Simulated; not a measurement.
# SrCl2: a line through a two-coordinate scan

How does the energy of SrCl2 (Fm-3m, No. 225; 3 atoms in the cell) vary with amplitude of mode 6 (139 cm⁻¹), at equal normal strain along x and y = 2.67 %?

Program: an electronic-structure code. Level of theory: DFT r2SCAN, scalar-relativistic, plane waves, PAW. These are calculated values, not measurements.

**What is known from experiment.**

**Q: What is the size of the cell?**
A: The crystal is cubic, space group $Fm\bar{3}m$, with a compiled lattice constant of $6.9767$ Å at $299$ K [2]; the same figure appears in another reference work [1]. The compiled Sr–Cl distances, $3.021$ Å [12] and an older $3.02$ Å [11], match this cell. Thermal expansion makes the room-temperature lattice constant larger than that of a static crystal by roughly $0.03$ Å, and zero-point motion adds a smaller increase. The compiled densities, $3.052$ g/cm³ near room temperature [7] and $3.05$ g/cm³ [8], are between $1$ and $2\%$ below the density that the cell implies.

**Q: Which zone-centre vibrations are known?**
A: The infrared-active $F_{1u}$ mode is compiled at $147$ cm⁻¹ (transverse) and $243$ cm⁻¹ (longitudinal) [6]. The Raman-active $F_{2g}$ mode is at $182$ cm⁻¹ [6]. A calculation reproduces the $F_{1u}$ splitting of $96$ cm⁻¹ only if it includes the macroscopic electric field of the longitudinal mode.

**Q: What are the formation enthalpy and entropy?**
A: Compiled enthalpies of formation of the solid from the elements are $-198.0$ kcal/mol at $298$ K [3], $-198.1$ kcal/mol at $298$ K [5] and $-828.9$ kJ/mol [4]. In common units they differ by less than $1$ kJ/mol. The standard entropy is given as $114.81$ J/(mol K) at $298$ K [9], $114.85$ J/(mol K) [10] and $27.45$ cal/(mol K) at $298$ K [5]; the last two are the same value in different units. Reference works often copy one another, so this closeness is no measure of the experimental uncertainty.

**Q: Can the cohesive and lattice energies serve as benchmarks?**
A: Only coarsely. An old compilation gives $302.7$ kcal/mol relative to free neutral atoms [14], and a Born–Haber cycle on older data gives $508.2$ kcal/mol relative to gaseous ions [15]. With the formation enthalpies above and modern data for the gaseous atoms and ions, the first comes out several kcal/mol too high and the second several too low.

**Q: Is a core level known?**
A: X-ray photoemission places Cl $2p_{3/2}$ at $199.1 \pm 0.3$ eV, with C $1s$ set to $284.8$ eV [13]. This is a compiled value on a carbon-referenced scale, so a calculated level has to be aligned to that scale before the two are compared.

Sources

[1] a printed reference work, on crystal structures of fluorite and antifluorite compounds
[2] a printed reference work, on lattice constants of cubic fluorite-type crystals
[3] a printed reference work, on thermodynamic properties and molecular dipole moments tables
[4] a printed reference work, on standard thermodynamic data of inorganic and organic substances
[5] a printed reference work, on thermochemical properties of sodium and strontium compounds
[6] a printed reference work, on refractive indices and optical phonon modes of crystals
[7] a printed reference work, on flux growth of oxide single crystals
[8] a printed reference work, on physical properties of inorganic compounds
[9] a printed reference work, on estimation models for formation enthalpies and standard entropies
[10] a printed reference work, on thermodynamic data of strontium and its compounds
[11] a printed reference work, on interionic distances and crystal radii in ionic crystals
[12] a printed reference work, on interatomic distances in binary inorganic crystal structures
[13] a printed reference work, on XPS chlorine 2p binding energies and peak fitting
[14] a printed reference work, on cohesive energies of ionic crystals
[15] a printed reference work, on lattice energies of ionic metal halides

The runs below aren't set against these values.

### Step 1. The system as given

It takes space group Fm-3m (No. 225, cubic). Conventional cell: a = 6.996 Å, b = 6.996 Å, c = 6.996 Å, α = 90.00°, β = 90.00°, γ = 90.00°. Around Sr (site symmetry m-3m) lie 8 Cl at 3.03 Å. Cl (site symmetry -43m) has 4 Sr at 3.03 Å as nearest neighbours.

As a file:

```xyz
3
Lattice="0.0000 3.4980 3.4980 3.4980 0.0000 3.4980 3.4980 3.4980 0.0000" Properties=species:S:1:pos:R:3 pbc="T T T"
Sr    0.0000    0.0000    0.0000
Cl    1.7490    1.7490    1.7490
Cl    5.2470    5.2470    5.2470
```

It is the result of an earlier relaxation at this level (volume 28.53 Å³/atom; gap on the mesh: 5.94 eV).

### Step 2. Plan of the line

The energy is mapped over a normal mode and a strain (zone-centre modes of the cell shown) (x along [1 0 0], y along [0 1 0], z along [0 0 1] of the conventional cell).

The axes are (1) amplitude of mode 6 (139 cm⁻¹), largest displacement in the unstrained cell: 11 values from −0.181 Å; (2) equal normal strain along x and y: 7 values from −4.00 %.

Nothing else is relaxed (the pattern is fixed in fractional coordinates). Energies count from the relaxed high-symmetry cell. Points are written as (first, second).

The modes come from a phonon run on the reference cell, made beforehand.

Displacement patterns for an amplitude of 1 (Å):

```csv
atom,x1,y1,z1
Sr1,0.000,0.000,0.809
Cl2,0.000,0.000,-1.000
Cl3,0.000,0.000,-1.000
```

### Step 3. The run at (−0.181 Å, 2.67 %)

The input, input.yaml:

```yaml
crystal:
  lattice:
    - [0.0, 3.5913734574, 3.4979774592]
    - [3.5913734574, 0.0, 3.4979774592]
    - [3.5913734574, 3.5913734574, 0.0]
  atoms:
    - { symbol: Sr, position: [-0.0209350768, -0.0209350768, 0.0209350768] }
    - { symbol: Cl, position: [0.2758720935, 0.2758720935, 0.2241279065] }
    - { symbol: Cl, position: [0.7758720935, 0.7758720935, 0.7241279065] }
basis:
  ecutwfc: 340.0
kpoints:
  mp_grid: { grid: [6, 6, 6] }
hamiltonian:
  xc: r2scan
scf:
  occupations: { method: gaussian, width: 0.05 }
output:
  forces: true
  stress: true
  eigenvalues: true
```

On the command line:

```
> dft run input.yaml --threads 1 --pin off --max-ram 2048MiB --backend cpu --events-out ev --progress --plain --runs-dir out
```

Log, cut to the lines that bear on the results:

```text
Warning: basis.ecutwfc = 340 eV is below the records' recommended 500 eV, and the density's cutoff is lower with it unless basis.ecutrho_ratio is high enough to keep the records' density cutoff: compare with a run at a higher cutoff
Warning: RAYON_NUM_THREADS=1 ignored (pool sized by the plan → 1); use --threads N
[...]
Pseudopotentials: kind: paw
Pseudopotential: Sr, paw, valence charge 10, recommended cutoff 500 eV (meta_gga), Sr.paw
Pseudopotential: Cl, paw, valence charge 7, recommended cutoff 500 eV (meta_gga), Cl.paw
Functional definition: r2SCAN
[...]
Crystal: 3 atoms, lattice volume = 90.234 Å³
Basis set: ecut = 340 eV, 1283 PW (Γ), exchange–correlation on 128×128×128 points (64 copies of the dense FFT grid, shifted against one another)
Bands: 16, of which v1, the nominal top of the filled ones, is band 12 counted from 1 (11 counted from 0)
Symmetry: 8 space group operations
Space group: I4mm (ITA 107), of the structure as read, at distance tolerance 4.5e-5 Å
k-points: 30 of 216 (time reversal used)
[...]
SCF iter   1: F=—  HF=-5730.516952 eV  |F-HF|=—  |Δ(HF+E_count)|=         —  Δρ=3.75e-3  dr2=7.90e-3  dr2_τ=7.88e-3  ethr=1.77e-3  ⟨swp⟩=9.5  Hψ=3479  notcnv=0
[...]
SCF iter   6: F=-5730.561719 eV  HF=-5730.561719 eV  |F-HF|=2.02e-10  |Δ(HF+E_count)|=   5.55e-8  Δρ=1.52e-6  dr2=1.40e-9  dr2_τ=2.37e-10  ethr=2.87e-10  ⟨swp⟩=5.0  Hψ=2725  notcnv=0
[...]
SCF converged after 6 iterations
Free energy (F): -5730.561719 eV
[...]
E sigma→0 (E₀):  -5730.561719 eV
Fermi energy:    5.044954 eV
[...]
--- Forces (eV/Å), atoms counted from 1 ---
  atom   1  Sr     0.00000000     0.00000000     0.69371438
  atom   2  Cl     0.00000000    -0.00000000    -0.34683746
  atom   3  Cl     0.00000000     0.00000000    -0.34683746
[...]
--- Stress (GPa, compression-positive) ---
       -0.994569       0.000000       0.000000
        0.000000      -0.994569       0.000000
        0.000000      -0.000000      -0.218552
  P = ⅓ Tr σ = -0.7359 GPa (-7.359 kbar)
--- Band table (eV; the first three rows and the last of 30) ---
  k-point 0: bands = ["-31.8090", "-13.2214", "-13.1738", "-13.1738", "-11.5129", "-10.8122", "0.1921", "0.2587", "0.2587", "1.7546", "1.7546", "1.9029", "7.8545", "8.7420", "9.3446", "10.9250"]
[...]
```

Run time: 5.5 s. Hardware: 1 thread of Arm Neoverse V2, shared host; peak memory 0.45 GiB.

That is 146 meV from the zero.

### Step 4. Point (−0.145 Å, 2.67 %)

The input, input.yaml:

```yaml
crystal:
  lattice:
    - [0.0, 3.5913734574, 3.4979774592]
    - [3.5913734574, 0.0, 3.4979774592]
    - [3.5913734574, 3.5913734574, 0.0]
  atoms:
    - { symbol: Sr, position: [-0.0167480615, -0.0167480615, 0.0167480615] }
    - { symbol: Cl, position: [0.2706976748, 0.2706976748, 0.2293023252] }
    - { symbol: Cl, position: [0.7706976748, 0.7706976748, 0.7293023252] }
basis:
  ecutwfc: 340.0
kpoints:
  mp_grid: { grid: [6, 6, 6] }
hamiltonian:
  xc: r2scan
scf:
  occupations: { method: gaussian, width: 0.05 }
output:
  forces: true
  stress: true
  eigenvalues: true
```

On the command line:

```
> dft run input.yaml --threads 1 --pin off --max-ram 2048MiB --backend cpu --events-out ev --progress --plain --runs-dir out
```

Log, cut to the lines that bear on the results:

```text
Warning: basis.ecutwfc = 340 eV is below the records' recommended 500 eV, and the density's cutoff is lower with it unless basis.ecutrho_ratio is high enough to keep the records' density cutoff: compare with a run at a higher cutoff
Warning: RAYON_NUM_THREADS=1 ignored (pool sized by the plan → 1); use --threads N
[...]
[... 4 set-up lines as earlier in the session ...]
[...]
Crystal: 3 atoms, lattice volume = 90.234 Å³
Basis set: ecut = 340 eV, 1283 PW (Γ), exchange–correlation on 128×128×128 points (64 copies of the dense FFT grid, shifted against one another)
Bands: 16, of which v1, the nominal top of the filled ones, is band 12 counted from 1 (11 counted from 0)
[... 2 set-up lines as earlier in the session ...]
k-points: 30 of 216 (time reversal used)
[...]
SCF iter   1: F=—  HF=-5730.558879 eV  |F-HF|=—  |Δ(HF+E_count)|=         —  Δρ=3.75e-3  dr2=7.96e-3  dr2_τ=7.49e-3  ethr=1.77e-3  ⟨swp⟩=9.5  Hψ=3472  notcnv=0
[...]
SCF iter   6: F=-5730.602464 eV  HF=-5730.602464 eV  |F-HF|=3.64e-12  |Δ(HF+E_count)|=   5.57e-8  Δρ=1.45e-6  dr2=1.37e-9  dr2_τ=2.58e-10  ethr=3.14e-10  ⟨swp⟩=4.7  Hψ=2651  notcnv=0
[...]
SCF converged after 6 iterations
Free energy (F): -5730.602464 eV
[...]
E sigma→0 (E₀):  -5730.602464 eV
Fermi energy:    5.058815 eV
[...]
--- Forces (eV/Å), atoms counted from 1 ---
  atom   1  Sr     0.00000000     0.00000000     0.55098657
  atom   2  Cl     0.00000000    -0.00000000    -0.27543942
  atom   3  Cl     0.00000000     0.00000000    -0.27543942
[...]
--- Stress (GPa, compression-positive) ---
       -1.431242       0.000000       0.000000
        0.000000      -1.431242       0.000000
        0.000000       0.000000      -0.438587
  P = ⅓ Tr σ = -1.1004 GPa (-11.004 kbar)
--- Band table (eV; the first three rows and the last of 30) ---
  k-point 0: bands = ["-31.8320", "-13.2245", "-13.1898", "-13.1898", "-11.5161", "-10.7954", "0.1880", "0.2555", "0.2555", "1.7645", "1.7645", "1.9294", "7.8683", "8.7595", "9.2149", "11.0752"]
[...]
```

Run time: 5.6 s. Hardware: 1 thread of Arm Neoverse V2, shared host; peak memory 0.45 GiB.

On the map this point reads 105 meV.

### Step 5. The run at (−0.109 Å, 2.67 %)

The input, input.yaml:

```yaml
crystal:
  lattice:
    - [0.0, 3.5913734574, 3.4979774592]
    - [3.5913734574, 0.0, 3.4979774592]
    - [3.5913734574, 3.5913734574, 0.0]
  atoms:
    - { symbol: Sr, position: [-0.0125610461, -0.0125610461, 0.0125610461] }
    - { symbol: Cl, position: [0.2655232561, 0.2655232561, 0.2344767439] }
    - { symbol: Cl, position: [0.7655232561, 0.7655232561, 0.7344767439] }
basis:
  ecutwfc: 340.0
kpoints:
  mp_grid: { grid: [6, 6, 6] }
hamiltonian:
  xc: r2scan
scf:
  occupations: { method: gaussian, width: 0.05 }
output:
  forces: true
  stress: true
  eigenvalues: true
```

On the command line:

```
> dft run input.yaml --threads 1 --pin off --max-ram 2048MiB --backend cpu --events-out ev --progress --plain --runs-dir out
```

Log, cut to the lines that bear on the results:

```text
Warning: basis.ecutwfc = 340 eV is below the records' recommended 500 eV, and the density's cutoff is lower with it unless basis.ecutrho_ratio is high enough to keep the records' density cutoff: compare with a run at a higher cutoff
Warning: RAYON_NUM_THREADS=1 ignored (pool sized by the plan → 1); use --threads N
[...]
[... 4 set-up lines as earlier in the session ...]
[...]
Crystal: 3 atoms, lattice volume = 90.234 Å³
Basis set: ecut = 340 eV, 1283 PW (Γ), exchange–correlation on 128×128×128 points (64 copies of the dense FFT grid, shifted against one another)
Bands: 16, of which v1, the nominal top of the filled ones, is band 12 counted from 1 (11 counted from 0)
[... 2 set-up lines as earlier in the session ...]
k-points: 30 of 216 (time reversal used)
[...]
SCF iter   1: F=—  HF=-5730.591186 eV  |F-HF|=—  |Δ(HF+E_count)|=         —  Δρ=3.76e-3  dr2=8.02e-3  dr2_τ=7.20e-3  ethr=1.77e-3  ⟨swp⟩=9.2  Hψ=3459  notcnv=0
[...]
SCF iter   6: F=-5730.633931 eV  HF=-5730.633931 eV  |F-HF|=9.09e-11  |Δ(HF+E_count)|=   5.49e-8  Δρ=1.44e-6  dr2=1.40e-9  dr2_τ=2.77e-10  ethr=3.20e-10  ⟨swp⟩=4.7  Hψ=2629  notcnv=0
[...]
SCF converged after 6 iterations
Free energy (F): -5730.633931 eV
[...]
E sigma→0 (E₀):  -5730.633931 eV
Fermi energy:    5.069832 eV
[...]
--- Forces (eV/Å), atoms counted from 1 ---
  atom   1  Sr     0.00000000     0.00000000     0.41050257
  atom   2  Cl     0.00000000    -0.00000000    -0.20517184
  atom   3  Cl     0.00000000     0.00000000    -0.20517184
[...]
--- Stress (GPa, compression-positive) ---
       -1.769849       0.000000       0.000000
        0.000000      -1.769849       0.000000
        0.000000       0.000000      -0.620682
  P = ⅓ Tr σ = -1.3868 GPa (-13.868 kbar)
--- Band table (eV; the first three rows and the last of 30) ---
  k-point 0: bands = ["-31.8504", "-13.2267", "-13.2028", "-13.2028", "-11.5189", "-10.7820", "0.1849", "0.2540", "0.2540", "1.7724", "1.7724", "1.9515", "7.8788", "8.7732", "9.1124", "11.2254"]
[...]
```

Run time: 5.5 s. Hardware: 1 thread of Arm Neoverse V2, shared host; peak memory 0.45 GiB.

On the map this point reads 74 meV.

### Step 6. Grid point (−0.072 Å, 2.67 %)

The input, input.yaml:

```yaml
crystal:
  lattice:
    - [0.0, 3.5913734574, 3.4979774592]
    - [3.5913734574, 0.0, 3.4979774592]
    - [3.5913734574, 3.5913734574, 0.0]
  atoms:
    - { symbol: Sr, position: [-0.0083740307, -0.0083740307, 0.0083740307] }
    - { symbol: Cl, position: [0.2603488374, 0.2603488374, 0.2396511626] }
    - { symbol: Cl, position: [0.7603488374, 0.7603488374, 0.7396511626] }
basis:
  ecutwfc: 340.0
kpoints:
  mp_grid: { grid: [6, 6, 6] }
hamiltonian:
  xc: r2scan
scf:
  occupations: { method: gaussian, width: 0.05 }
output:
  forces: true
  stress: true
  eigenvalues: true
```

On the command line:

```
> dft run input.yaml --threads 1 --pin off --max-ram 2048MiB --backend cpu --events-out ev --progress --plain --runs-dir out
```

Log, cut to the lines that bear on the results:

```text
Warning: basis.ecutwfc = 340 eV is below the records' recommended 500 eV, and the density's cutoff is lower with it unless basis.ecutrho_ratio is high enough to keep the records' density cutoff: compare with a run at a higher cutoff
Warning: RAYON_NUM_THREADS=1 ignored (pool sized by the plan → 1); use --threads N
[...]
[... 4 set-up lines as earlier in the session ...]
[...]
Crystal: 3 atoms, lattice volume = 90.234 Å³
Basis set: ecut = 340 eV, 1283 PW (Γ), exchange–correlation on 128×128×128 points (64 copies of the dense FFT grid, shifted against one another)
Bands: 16, of which v1, the nominal top of the filled ones, is band 12 counted from 1 (11 counted from 0)
[... 2 set-up lines as earlier in the session ...]
k-points: 30 of 216 (time reversal used)
[...]
SCF iter   1: F=—  HF=-5730.614308 eV  |F-HF|=—  |Δ(HF+E_count)|=         —  Δρ=3.77e-3  dr2=8.05e-3  dr2_τ=6.98e-3  ethr=1.77e-3  ⟨swp⟩=9.1  Hψ=3465  notcnv=0
[...]
SCF iter   6: F=-5730.656270 eV  HF=-5730.656270 eV  |F-HF|=8.36e-10  |Δ(HF+E_count)|=   5.41e-8  Δρ=1.60e-6  dr2=2.34e-9  dr2_τ=4.42e-10  ethr=4.16e-10  ⟨swp⟩=4.9  Hψ=2632  notcnv=0
[...]
SCF converged after 6 iterations
Free energy (F): -5730.656270 eV
[...]
E sigma→0 (E₀):  -5730.656270 eV
Fermi energy:    5.077838 eV
[...]
--- Forces (eV/Å), atoms counted from 1 ---
  atom   1  Sr     0.00000000     0.00000000     0.27221649
  atom   2  Cl     0.00000000    -0.00000000    -0.13603258
  atom   3  Cl     0.00000000     0.00000000    -0.13603258
[...]
--- Stress (GPa, compression-positive) ---
       -2.011052       0.000000       0.000000
        0.000000      -2.011052      -0.000000
        0.000000       0.000000      -0.756831
  P = ⅓ Tr σ = -1.5930 GPa (-15.930 kbar)
--- Band table (eV; the first three rows and the last of 30) ---
  k-point 0: bands = ["-31.8640", "-13.2282", "-13.2126", "-13.2126", "-11.5210", "-10.7723", "0.1828", "0.2535", "0.2535", "1.7782", "1.7782", "1.9681", "7.8861", "8.7829", "9.0384", "11.3735"]
[...]
```

Run time: 5.6 s. Hardware: 1 thread of Arm Neoverse V2, shared host; peak memory 0.45 GiB.

That is 51 meV from the zero.

### Step 7. Point (−0.036 Å, 2.67 %)

The input, input.yaml:

```yaml
crystal:
  lattice:
    - [0.0, 3.5913734574, 3.4979774592]
    - [3.5913734574, 0.0, 3.4979774592]
    - [3.5913734574, 3.5913734574, 0.0]
  atoms:
    - { symbol: Sr, position: [-0.0041870154, -0.0041870154, 0.0041870154] }
    - { symbol: Cl, position: [0.2551744187, 0.2551744187, 0.2448255813] }
    - { symbol: Cl, position: [0.7551744187, 0.7551744187, 0.7448255813] }
basis:
  ecutwfc: 340.0
kpoints:
  mp_grid: { grid: [6, 6, 6] }
hamiltonian:
  xc: r2scan
scf:
  occupations: { method: gaussian, width: 0.05 }
output:
  forces: true
  stress: true
  eigenvalues: true
```

On the command line:

```
> dft run input.yaml --threads 1 --pin off --max-ram 2048MiB --backend cpu --events-out ev --progress --plain --runs-dir out
```

Log, cut to the lines that bear on the results:

```text
Warning: basis.ecutwfc = 340 eV is below the records' recommended 500 eV, and the density's cutoff is lower with it unless basis.ecutrho_ratio is high enough to keep the records' density cutoff: compare with a run at a higher cutoff
Warning: RAYON_NUM_THREADS=1 ignored (pool sized by the plan → 1); use --threads N
[...]
[... 4 set-up lines as earlier in the session ...]
[...]
Crystal: 3 atoms, lattice volume = 90.234 Å³
Basis set: ecut = 340 eV, 1283 PW (Γ), exchange–correlation on 128×128×128 points (64 copies of the dense FFT grid, shifted against one another)
Bands: 16, of which v1, the nominal top of the filled ones, is band 12 counted from 1 (11 counted from 0)
[... 2 set-up lines as earlier in the session ...]
k-points: 30 of 216 (time reversal used)
[...]
SCF iter   1: F=—  HF=-5730.628044 eV  |F-HF|=—  |Δ(HF+E_count)|=         —  Δρ=3.77e-3  dr2=8.06e-3  dr2_τ=6.85e-3  ethr=1.77e-3  ⟨swp⟩=9.2  Hψ=3450  notcnv=0
[...]
SCF iter   6: F=-5730.669613 eV  HF=-5730.669613 eV  |F-HF|=1.07e-9  |Δ(HF+E_count)|=   5.19e-8  Δρ=1.61e-6  dr2=2.64e-9  dr2_τ=6.94e-10  ethr=4.17e-10  ⟨swp⟩=6.9  Hψ=2438  notcnv=0
[...]
SCF converged after 6 iterations
Free energy (F): -5730.669613 eV
[...]
E sigma→0 (E₀):  -5730.669613 eV
Fermi energy:    5.082693 eV
[...]
--- Forces (eV/Å), atoms counted from 1 ---
  atom   1  Sr     0.00000000     0.00000000     0.13565254
  atom   2  Cl    -0.00000000    -0.00000000    -0.06775900
  atom   3  Cl     0.00000000     0.00000000    -0.06775900
[...]
--- Stress (GPa, compression-positive) ---
       -2.155456       0.000000       0.000000
        0.000000      -2.155456       0.000000
        0.000000       0.000000      -0.840999
  P = ⅓ Tr σ = -1.7173 GPa (-17.173 kbar)
--- Band table (eV; the first three rows and the last of 30) ---
  k-point 0: bands = ["-31.8723", "-13.2291", "-13.2186", "-13.2186", "-11.5223", "-10.7663", "0.1815", "0.2534", "0.2534", "1.7817", "1.7817", "1.9784", "7.8903", "8.7888", "8.9937", "11.5090"]
[...]
```

It took 5.5 s on 1 thread of Arm Neoverse V2, shared host; peak memory 0.45 GiB.

On the map this point reads 38 meV.

### Step 8. The line in numbers

| amplitude of mode 6 (139 cm⁻¹), largest displacement in the unstrained cell (Å) | step | energy (meV) | slope (meV per Å) | pressure (GPa) | band gap on the k-mesh (eV) | largest force on an atom (eV/Å) |
| --- | --- | --- | --- | --- | --- | --- |
| −0.181 | 3 | 146 | −1255 | −0.74 | 5.619 | 0.69 |
| −0.145 | 4 | 105 | −997 | −1.10 | 5.619 | 0.55 |
| −0.109 | 5 | 74 | −743 | −1.39 | 5.618 | 0.41 |
| −0.072 | 6 | 51 | −492 | −1.59 | 5.616 | 0.27 |
| −0.036 | 7 | 38 | −245 | −1.72 | 5.615 | 0.14 |
| 0.000 | – | 34 | 0 | −1.76 | 5.615 | 0.00 |
| 0.036 | – | 38 | 245 | −1.72 | 5.615 | 0.14 |
| 0.072 | – | 51 | 492 | −1.59 | 5.616 | 0.27 |
| 0.109 | – | 74 | 743 | −1.39 | 5.618 | 0.41 |
| 0.145 | – | 105 | 997 | −1.10 | 5.619 | 0.55 |
| 0.181 | – | 146 | 1255 | −0.74 | 5.619 | 0.69 |

Energies count from the relaxed high-symmetry cell. Rows without a step come from runs not printed here or follow by symmetry. Slopes come from the forces and the stress, not from differences of energies.

What this shows: The lowest point of the line is at 0.000 Å, 34 meV from the zero. The highest point, at −0.181 Å, lies 112 meV above the lowest. This is one cut through a surface in two coordinates; the map's lowest point lies off it. The cutoff or the k-mesh is coarse on purpose, so the map is rough. A rigid map gives upper bounds: relaxing the other coordinates can only lower a point. The settings are coarse, so take the values as rough.
